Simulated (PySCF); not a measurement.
# HNO2 (nitrous acid) at CCSD(T)/STO-3G

Aim: the energy change on altering one bond length of HNO2 (nitrous acid) at CCSD(T)/STO-3G, from 2 runs. The job is set up through a Python script.

The calculation is run with PySCF 2.14.0.

7 further runs of the same task are left out: 7 set aside as unsound or not needed.

**Experimental background.**

Nitrous acid has planar trans and cis conformers, which need separate calculations. For the ideal gas at 0 K, a reference work gives formation enthalpies from the elements of $-17.37 \pm 0.32$ kcal/mol (trans) and $-16.85 \pm 0.32$ kcal/mol (cis) [1]. Another compilation gives $-78.66$ and $-76.57$ kJ/mol, respectively, for the gas [2]; these fit room temperature rather than 0 K, since the thermal shift makes the formation enthalpy more negative by roughly 6 kJ/mol. Both place trans lower, by $0.52$ kcal/mol [1] and $2.09$ kJ/mol [2]. Zero-point energy makes the 0 K formation enthalpies less negative than static reaction energies, by roughly 5 kcal/mol. The total dipole moment of the gas-phase cis conformer is compiled as $1.423$ D [4].

Infrared spectra were taken at 11 K in solid argon, on material sublimed from electron-irradiated ice and redeposited with the argon; both conformers were identified by comparison with literature band positions [3]. The trans lines include the O–H stretch at $3568.4$ cm$^{-1}$, the N=O stretch at $1688.1$ cm$^{-1}$ and, as the lower member of a close pair, the N–O–H bend at $1263.8$ cm$^{-1}$ [3]. For cis, the N=O stretch lies at $1632.8$ cm$^{-1}$ and the N–O stretch at $850.2$ cm$^{-1}$ [3]. These are anharmonic fundamentals of a molecule held in a matrix. A harmonic calculation should place the O–H stretch higher, by roughly 200 cm$^{-1}$, mostly through anharmonicity, with a smaller contribution from the lowering of this mode by argon.

Sources

[1] a printed reference work, on enthalpies of formation of small gas molecules
[2] a printed reference work, on thermochemical data and chemical exergy of inorganic compounds
[3] "VIZSLA -- Versatile Ice Zigzag Sublimation Setup for Laboratory Astrochemistry" (2021, arXiv:2107.00445)
[4] a printed reference work, on electric dipole moments of small molecules

The runs below aren't set against these values.

### 1 The structure to begin with

The species is HNO2 (4 atoms), meant as a singlet with charge 0. As SMILES, `O=NO`. Geometry: relaxed at PBE0-D4/def2-TZVP.

Bond lengths: O1–N2 1.162 Å, N2–O3 1.397 Å, O3–H4 0.967 Å. Angles: O1–N2–O3 111.2°, N2–O3–H4 102.9°.

### 2 The energy at CCSD(T)/STO-3G

Contents of input.py:

```python
# nitrous acid
from pyscf import gto, cc

mol = gto.Mole()
mol.atom = '''
O        0.413650       0.047230       1.437260
N        0.320150      -0.419400       0.377370
O       -0.362650       0.434660      -0.492650
H       -0.371140      -0.062490      -1.321980
'''
mol.max_memory = 1860
mol.verbose = 4
mol.charge = 0
mol.basis = 'sto-3g'
mol.build()

hf = mol.RHF()
hf.conv_tol = 1e-10
hf.kernel()
if not hf.converged:
    hf = hf.newton().run(hf.mo_coeff, hf.mo_occ)

mycc = cc.CCSD(hf, frozen=3)
mycc.kernel()
e_t = mycc.ccsd_t()
e_final = mycc.e_tot + e_t
print('E(%s) = %.9f' % ('CCSD(T)', e_final))
```

On the command line:

```console
$ OMP_NUM_THREADS=1 python input.py
```

Output:

```text
PySCF version 2.14.0

[INPUT] num. atoms = 4
[INPUT] num. electrons = 24
[INPUT] charge = 0
[INPUT] spin (= nelec alpha-beta = 2S) = 0
[INPUT] symmetry False subgroup None
[INPUT] Mole.unit = angstrom
[INPUT] Symbol           X                Y                Z      unit          X                Y                Z       unit  Magmom
[INPUT]  1 O      0.413650000000   0.047230000000   1.437260000000 AA    0.781685211426   0.089251764863   2.716027769792 Bohr   0.0
[INPUT]  2 N      0.320150000000  -0.419400000000   0.377370000000 AA    0.604995818780  -0.792551136643   0.713125947627 Bohr   0.0
[INPUT]  3 O     -0.362650000000   0.434660000000  -0.492650000000 AA   -0.685309179074   0.821388357303  -0.930973575267 Bohr   0.0
[INPUT]  4 H     -0.371140000000  -0.062490000000  -1.321980000000 AA   -0.701352953871  -0.118088985524  -2.498180142153 Bohr   0.0

nuclear repulsion = 70.5538671393817
number of shells = 10
number of NR pGTOs = 48
number of NR cGTOs = 16
basis = sto-3g
ecp = {}

******** <class 'pyscf.scf.hf.RHF'> ********
method = RHF
initial guess = minao
damping factor = 0
level_shift factor = 0
DIIS = <class 'pyscf.scf.diis.CDIIS'>
diis_start_cycle = 1
diis_space = 8
diis_damp = 0
SCF conv_tol = 1e-10
SCF conv_tol_grad = None
SCF max_cycles = 50
direct_scf = True
direct_scf_tol = 1e-13
Set gradient conv threshold to 1e-05
Initial guess from minao.
init E= -202.394386427091
  HOMO = -0.213592907579031  LUMO = 0.0367744466639592  gap/eV = 6.81284
cycle= 1 E= -201.783195241843  delta_E= 0.611  |g|= 0.604  |ddm|= 2.97
  HOMO = -0.264463813188887  LUMO = 0.207482821577542  gap/eV = 12.84232
cycle= 2 E= -201.868390103159  delta_E= -0.0852  |g|= 0.361  |ddm|= 1.03
  HOMO = -0.320090585346301  LUMO = 0.226903187575949  gap/eV = 14.88446
cycle= 3 E= -201.902089399329  delta_E= -0.0337  |g|= 0.0485  |ddm|= 0.371
  HOMO = -0.328165750427668  LUMO = 0.236417860344664  gap/eV = 15.36310
cycle= 4 E= -201.904141905536  delta_E= -0.00205  |g|= 0.0295  |ddm|= 0.116
  HOMO = -0.334095403552579  LUMO = 0.235980647918982  gap/eV = 15.51256
cycle= 5 E= -201.904911951545  delta_E= -0.00077  |g|= 0.00894  |ddm|= 0.0939
  HOMO = -0.332911926536276  LUMO = 0.23711974105231  gap/eV = 15.51135
cycle= 6 E= -201.904998079402  delta_E= -8.61e-05  |g|= 0.00217  |ddm|= 0.0354
  HOMO = -0.332956225002701  LUMO = 0.237821143942121  gap/eV = 15.53164
cycle= 7 E= -201.905001766289  delta_E= -3.69e-06  |g|= 0.000461  |ddm|= 0.00784
  HOMO = -0.332974339418265  LUMO = 0.237650520626222  gap/eV = 15.52749
cycle= 8 E= -201.905001888771  delta_E= -1.22e-07  |g|= 8.95e-05  |ddm|= 0.00121
  HOMO = -0.33299009752581  LUMO = 0.237657340646941  gap/eV = 15.52811
cycle= 9 E= -201.905001894746  delta_E= -5.98e-09  |g|= 1.7e-05  |ddm|= 0.000261
  HOMO = -0.332991247157468  LUMO = 0.237652023436181  gap/eV = 15.52799
cycle= 10 E= -201.905001895013  delta_E= -2.67e-10  |g|= 2.38e-06  |ddm|= 5.7e-05
  HOMO = -0.332991737129929  LUMO = 0.237651970643605  gap/eV = 15.52801
cycle= 11 E= -201.905001895017  delta_E= -4.21e-12  |g|= 4.76e-07  |ddm|= 7.1e-06
  HOMO = -0.332991698425898  LUMO = 0.237652010481151  gap/eV = 15.52801
Extra cycle  E= -201.905001895017  delta_E= -1.14e-13  |g|= 1.99e-07  |ddm|= 9e-07
converged SCF energy = -201.905001895017

******** <class 'pyscf.cc.ccsd.CCSD'> ********
CC2 = 0
CCSD nocc = 9, nmo = 13
frozen orbitals 3
max_cycle = 50
direct = 0
conv_tol = 1e-07
conv_tol_normt = 1e-05
diis_space = 6
diis_start_cycle = 0
diis_start_energy_diff = 1e+09
Init t2, MP2 energy = -202.062746508038  E_corr(MP2) -0.157744613021294
Init E_corr(CCSD) = -0.157744613021312
cycle = 1  E_corr(CCSD) = -0.172248462859785  dE = -0.0145038498  norm(t1,t2) = 0.0623655
cycle = 2  E_corr(CCSD) = -0.180936674959578  dE = -0.0086882121  norm(t1,t2) = 0.0256456
cycle = 3  E_corr(CCSD) = -0.182923285311475  dE = -0.00198661035  norm(t1,t2) = 0.0136635
cycle = 4  E_corr(CCSD) = -0.185562059812457  dE = -0.0026387745  norm(t1,t2) = 0.00684977
cycle = 5  E_corr(CCSD) = -0.185482632181934  dE = 7.94276305e-05  norm(t1,t2) = 0.00228065
cycle = 6  E_corr(CCSD) = -0.185388130339957  dE = 9.4501842e-05  norm(t1,t2) = 0.000998455
cycle = 7  E_corr(CCSD) = -0.185395979630107  dE = -7.84929015e-06  norm(t1,t2) = 0.000423841
cycle = 8  E_corr(CCSD) = -0.18539456309888  dE = 1.41653123e-06  norm(t1,t2) = 9.95971e-05
cycle = 9  E_corr(CCSD) = -0.185397453809986  dE = -2.89071111e-06  norm(t1,t2) = 5.82388e-05
cycle = 10  E_corr(CCSD) = -0.185397593897952  dE = -1.40087966e-07  norm(t1,t2) = 2.64991e-05
cycle = 11  E_corr(CCSD) = -0.185397473410503  dE = 1.20487449e-07  norm(t1,t2) = 1.08319e-05
cycle = 12  E_corr(CCSD) = -0.185396857086674  dE = 6.16323829e-07  norm(t1,t2) = 4.03269e-06
cycle = 13  E_corr(CCSD) = -0.185396618919245  dE = 2.3816743e-07  norm(t1,t2) = 1.73889e-06
cycle = 14  E_corr(CCSD) = -0.185396564762981  dE = 5.41562639e-08  norm(t1,t2) = 7.31079e-07
CCSD converged
E(CCSD) = -202.0903984597799  E_corr = -0.1853965647629807
CCSD(T) correction = -0.00630910133125549
E(CCSD(T)) = -202.096707561
```

Wall time 0.7 s (1 thread of Arm Neoverse V2, shared host); peak memory 0.12 GiB.

### 3 The distorted shape at the same level

Contents of input.py:

```python
from pyscf import gto, cc

system = gto.M(
    atom='O 0.420442 0.444932 2.100695; N 0.326942 -0.021698 1.040805; O -0.355858 0.832362 0.170785; H -0.371140 -0.062490 -1.321980',
    charge=0,
    basis='sto-3g',
    verbose=3,
    spin=0,
    max_memory=1860,
)

myscf = system.RHF()
myscf.conv_tol = 1e-10
myscf.kernel()
if not myscf.converged:
    myscf = myscf.newton().run(myscf.mo_coeff, myscf.mo_occ)

mycc = cc.CCSD(myscf, frozen=3)
mycc.kernel()
e_t = mycc.ccsd_t()
e_tot = mycc.e_tot + e_t
print(f'total energy: {e_tot:.8f} hartree')
```

On the command line:

```console
$ OMP_NUM_THREADS=1 python input.py
```

Output:

```text
converged SCF energy = -201.695678747541
E(CCSD) = -201.9788487181738  E_corr = -0.2831699706323151
CCSD(T) correction = -0.00883142406959122
total energy: -201.98768014 hartree
```

It took 0.7 s on 1 thread of Arm Neoverse V2, shared host; peak memory 0.12 GiB.

### 4 Outcome

Level: CCSD(T)/STO-3G, 3 core orbitals frozen.

| quantity | value |
| --- | --- |
| first shape: total energy | -202.09671 Eh |
| first shape: dipole moment (Hartree–Fock density) | 1.62 D |
| first shape: HOMO energy (Hartree–Fock orbitals) | -9.06 eV |
| first shape: LUMO energy (Hartree–Fock orbitals) | 6.47 eV |
| first shape: HOMO–LUMO gap (Hartree–Fock orbitals) | 15.53 eV |
| first shape: correlation energy (3 core orbitals frozen) | -191.7 mEh |
| first shape: (T) correction | -6.31 mEh |
| first shape: T1 diagnostic | 0.019 |
| distorted shape: total energy | -201.98768 Eh |
| distorted shape: dipole moment (Hartree–Fock density) | 1.56 D |
| distorted shape: HOMO energy (Hartree–Fock orbitals) | -8.69 eV |
| distorted shape: LUMO energy (Hartree–Fock orbitals) | 3.83 eV |
| distorted shape: HOMO–LUMO gap (Hartree–Fock orbitals) | 12.52 eV |
| distorted shape: correlation energy (3 core orbitals frozen) | -292.0 mEh |
| distorted shape: (T) correction | -8.83 mEh |
| distorted shape: T1 diagnostic | 0.027 |
| energy change with the O3–H4 bond stretched from 0.967 to 1.741 Å | 2.967 eV |

What this shows: With the O3–H4 bond stretched from 0.967 to 1.741 Å the energy rises by 2.97 eV (68 kcal/mol). The first shape isn't relaxed at this level, so the change isn't measured from a minimum. A restricted reference can't describe the breaking bond well at this length. The minimal basis adds a large error of its own. Mulliken charges (first shape) of the mean-field density run from -0.24 on O3 to +0.22 on H4; they depend strongly on the basis. The triples (first shape) make up 3.3 % of the correlation energy. The T1 diagnostic (distorted shape) of 0.027 is above the customary mark for such species, so a single reference may not serve. The triples (distorted shape) make up 3.0 % of the correlation energy.
